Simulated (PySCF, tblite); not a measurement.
# CH₂F₂: geometry, vibrations

Wanted: geometry, vibrations for CH₂F₂ (`FCF`).

Programs: tblite 0.8.0 and PySCF 2.14.0, with routines of our own; each step states its level. All values are computed. Atoms count from 0.

**What is known from experiment.**

Difluoromethane is a near-prolate asymmetric top, and its rotational constants are A = 1.639, B = 0.354 and C = 0.309 cm⁻¹ [4]. Compiled values of the gas-phase electric dipole moment are 1.97 D [8], 1.978 D [9] and 6.54 × 10⁻³⁰ C m [7]; the last is an older value and, once converted, slightly below the other two.

Three ground-state vibrational wavenumbers come from an older compilation: 1508 cm⁻¹ for the CH₂ deformation ν₂, 1079 cm⁻¹ for the C–F stretch ν₃ and 532 cm⁻¹ for the CF₂ deformation ν₄ [12]. The ν₃ value is unusual, since this fundamental is normally placed near 1110 cm⁻¹.

The standard enthalpy of formation of the gas is given as −452.2 kJ/mol [5] and −452.3 kJ/mol [6]. An older compiled value, −106.3 kcal/mol [2], is less negative by about 7 kJ/mol. The atomization enthalpy of 420.1 kcal/mol [2] probably rests on that older value and would then be slightly too low. A static calculation leaves out the zero-point energy, roughly 20 kcal/mol, and so gives a larger atomization energy than the measured enthalpy.

The first ionisation energy is 12.71 eV [10]. Dissociative photoionization to CHF₂⁺ and a hydrogen atom has a 0 K onset of 13.060 ± 0.015 eV [1]. The C 1s binding energy, from X-ray photoelectron spectroscopy of the gas, is 296.4 ± 0.2 eV [3].

In the vacuum-ultraviolet absorption spectrum, the first band is centred on 9.28 eV, a value quoted from earlier work that compared absorption with fluorescence [11]. The second band, recorded with synchrotron radiation on commercial gas at room temperature, is most intense at 10.285 eV, above its apparent onset; it is assigned to a Rydberg state with n = 3, whereas the first band is described as largely valence in character [11]. In a reanalysed earlier spectrum, a peak at 11.732 eV is assigned, with the help of a calculation, to the 3¹B₁ valence state, which accounts for some of the peaks in the third band but not for its whole range [11]. The most intense band of the spectrum, also from earlier data, is about 2 eV wide with a broad maximum near 15.7 eV; it overlaps the band before it and is held to contain both valence and Rydberg states, so the maximum is not the energy of a single transition [11].

Sources

[1] a printed reference work, on dissociative photoionization thermochemistry of fluorinated ethenes
[2] a printed reference work, on atomization energies and formation heats of organic molecules
[3] a printed reference work, on core-level binding energies of small gas molecules
[4] a printed reference work, on rotational constants, vibrational frequencies and rotation barriers of molecules
[5] a printed reference work, on standard thermodynamic properties of carbon compounds
[6] a printed reference work, on standard thermodynamic properties of chemical substances
[7] a printed reference work, on molecular polarisabilities and hyperpolarisabilities of small molecules
[8] a printed reference work, on gas-phase electric dipole moments of small molecules
[9] a printed reference work, on electric dipole moments of small molecules
[10] a printed reference work, on gas-phase proton affinities and ionisation energies
[11] "The valence and Rydberg states of difluoromethane: A combined experimental vacuum ultraviolet spectrum absorption and theoretical study by ab initio configuration interaction and density functional computations" (2023, arXiv:2307.13354)
[12] a printed reference work, on photoelectron spectra of fluoromethanes and halogenated ethane

The runs below aren't set against these values.

## 1. The starting structure

5 atoms, charge 0, multiplicity 1; geometry from: start built from the parent or by distance geometry.

## 2. Geometry optimisation with GFN2-xTB

Job settings and geometry (Å):

```
{"job": {"kind": "relax", "xc": "GFN2-xTB", "basis": "xTB"}, "charge": 0, "multiplicity": 1}
F     -1.092400    -0.764700    -0.064300
C     -0.009300     0.054700    -0.033600
F      1.174400    -0.705800    -0.074900
H     -0.011300     0.606900     0.940400
H     -0.044200     0.814500    -0.802000
```

On the command line:

```console
$ OMP_NUM_THREADS=1 python redox_run.py task.json out
```

The driver reads the jobs from task.json and runs them one after another.

The log of the run:

```text
step      E/eV     max force
  0    -343.18484    2.047
  1    -343.27561    0.999
  2    -343.30917    0.685
  3    -343.32156    0.430
  4    -343.33072    0.204
  5    -343.33207    0.103
  6    -343.33259    0.055
  7    -343.33274    0.046
  8    -343.33291    0.036
  9    -343.33296    0.017
 10    -343.33297    0.003
```

The steps of the relaxation:

```csv
step,energy from step 0 (eV),largest force (eV/Å)
0,0.0000,2.0473
1,-0.0908,0.9994
2,-0.1243,0.6852
3,-0.1367,0.4303
4,-0.1459,0.2039
5,-0.1472,0.1030
6,-0.1477,0.0550
7,-0.1479,0.0458
8,-0.1481,0.0362
9,-0.1481,0.0170
10,-0.1481,0.0033
```

Distances of close pairs at the start and the end, largest changes first:

```csv
bond,before (Å),after (Å),change (Å)
C1–F2,1.408,1.344,-0.063
C1–H3,1.120,1.099,-0.021
C1–H4,1.081,1.099,+0.018
F0–C1,1.358,1.344,-0.014
```

The final coordinates are the input of the step that follows.

## 3. Infrared spectrum with GFN2-xTB

Job settings and geometry (Å):

```
{"job": {"kind": "ir", "xc": "GFN2-xTB", "basis": "xTB"}, "charge": 0, "multiplicity": 1}
F     -1.059335    -0.748688    -0.073450
C      0.000868     0.074234     0.000907
F      1.116614    -0.669559    -0.091067
H     -0.009571     0.578413     0.977038
H     -0.031331     0.771305    -0.847799
```

The log of the run:

```text
mode    cm-1     km/mol
  1     478.9     15.55
  2    1061.0     23.86
  3    1063.1    207.93
  4    1075.2    101.22
  5    1204.3      0.00
  6    1306.9     15.45
  7    1406.0      0.05
  8    2921.6     29.90
  9    2924.0     18.03
ZPE 80.396  H(298)-E 91.257  G(298)-E 17.523 kJ/mol  S 247.31 J/(mol K)
```

Which atoms move in the most intense modes:

```csv
cm⁻¹,km/mol,atoms
479,15.6,"F2 41 %, F0 41 %, C1 15 %"
1061,23.9,"C1 32 %, H3 31 %, H4 31 %"
1063,207.9,"C1 57 %, F0 19 %, F2 18 %"
1075,101.2,"C1 51 %, F2 22 %, F0 22 %"
1307,15.4,"H4 43 %, H3 43 %, C1 13 %"
2922,29.9,"H4 59 %, H3 37 %"
2924,18.0,"H3 56 %, H4 35 %"
```

## 4. Geometry optimisation at PBE0-D3(BJ)/def2-SVP

Job settings and geometry (Å):

```
{"job": {"xc": "PBE0", "basis": "def2-SVP", "d3": "d3bj", "grid": 1, "kind": "geom"}, "charge": 0, "multiplicity": 1}
F     -1.059335    -0.748688    -0.073450
C      0.000868     0.074234     0.000907
F      1.116614    -0.669559    -0.091067
H     -0.009571     0.578413     0.977038
H     -0.031331     0.771305    -0.847799
```

The log of the run:

```text
step   0  E = -238.56274739  max force = 0.009619
step   1  E = -238.56289080  max force = 0.003531
step   2  E = -238.56291423  max force = 0.000122
step   3  E = -238.56291663  max force = 0.000090
optimisation converged
```

It took 2.3 s on 1 thread of Arm Neoverse V1, shared host.

The steps of the relaxation:

```csv
step,energy from step 0 (eV),largest force component (eV/Å)
0,0.0000,0.4946
1,-0.0039,0.1816
2,-0.0045,0.0063
3,-0.0046,0.0046
```

Distances of close pairs at the start and the end, largest changes first:

```csv
bond,before (Å),after (Å),change (Å)
C1–H4,1.099,1.104,+0.006
C1–H3,1.099,1.104,+0.006
F0–C1,1.344,1.344,+0.000
C1–F2,1.344,1.344,-0.000
```

The final coordinates are the input of the step that follows.

```csv
at the end point,value
point group (found at 0.08 Å tolerance),C2v
"rotational constants (GHz, main isotopes)","50.302, 10.676, 9.356"
dipole moment (D),1.80
```

## 5. Harmonic vibrations (CH₂F₂): PBE0-D3(BJ)/def2-SVP

Job settings and geometry (Å):

```
{"job": {"xc": "PBE0", "basis": "def2-SVP", "d3": "d3bj", "grid": 2, "kind": "hessian"}, "charge": 0, "multiplicity": 1}
F     -1.081210    -0.728732    -0.071616
C      0.002471     0.063385     0.001114
F      1.110160    -0.688056    -0.120308
H      0.015103     0.565683     0.984590
H     -0.029258     0.792292    -0.828069
```

The log of the run:

```text
coarse grid: 4504 points
cycle   1  E = -238.4629432597  dE =  2.709e-01  |g| = 6.402e-01  |ddm| = 2.042e+00
cycle   2  E = -238.4048014128  dE =  5.814e-02  |g| = 8.838e-01  |ddm| = 9.259e-01
cycle   3  E = -238.5310527228  dE = -1.263e-01  |g| = 2.324e-02  |ddm| = 5.412e-01
cycle   4  E = -238.5311437313  dE = -9.101e-05  |g| = 3.108e-03  |ddm| = 1.434e-02
cycle   5  E = -238.5311454302  dE = -1.699e-06  |g| = 2.804e-04  |ddm| = 2.372e-03
final grid: 45160 points
cycle   6  E = -238.5628949341  dE = -1.351e-05  |g| = 5.306e-03  |ddm| = 9.794e-03
cycle   7  E = -238.5628918058  dE =  3.128e-06  |g| = 6.960e-03  |ddm| = 7.668e-03
cycle   8  E = -238.5629003815  dE = -8.576e-06  |g| = 3.994e-04  |ddm| = 4.218e-03
cycle   9  E = -238.5629004132  dE = -3.166e-08  |g| = 8.895e-05  |ddm| = 4.125e-04
cycle  10  E = -238.5629004146  dE = -1.386e-09  |g| = 7.684e-06  |ddm| = 6.228e-05
cycle  11  E = -238.5629004146  dE = -7.276e-12  |g| = 1.775e-06  |ddm| = 5.549e-06
converged SCF energy = -238.5629004146

mode    cm-1
  1     546.1
  2    1170.9
  3    1175.2
  4    1192.1
  5    1279.0
  6    1484.5
  7    1525.5
  8    3055.9
  9    3130.8
ZPE 87.088  H(298)-E 97.709  G(298)-E 24.302 kJ/mol  S 246.21 J/(mol K)
```

It took 9.3 s on 1 thread of Arm Neoverse V1, shared host; peak memory 0.66 GiB.

Zero-point energy 87.09 kJ/mol (xTB gave 80.40).

## 6. What came out

| quantity | value |
| --- | --- |
| strongest single infrared mode (GFN2-xTB) | 1063 cm⁻¹, 208 km/mol |
| zero-point energy (GFN2-xTB) | 19.2 kcal/mol |
| point group | C2v |
| rotational constants (main isotopes) | 50.30, 10.68, 9.36 GHz |

No mode is imaginary among the 9: a minimum at this level. Unscaled tight-binding wavenumbers are off by several per cent, some by more. Its intensities can rank the bands wrongly. Over 3 steps the energy fell by 0.005 eV; of the close pairs, C1–H4 changed most, 1.099 to 1.104 Å (PBE0/def2-SVP).
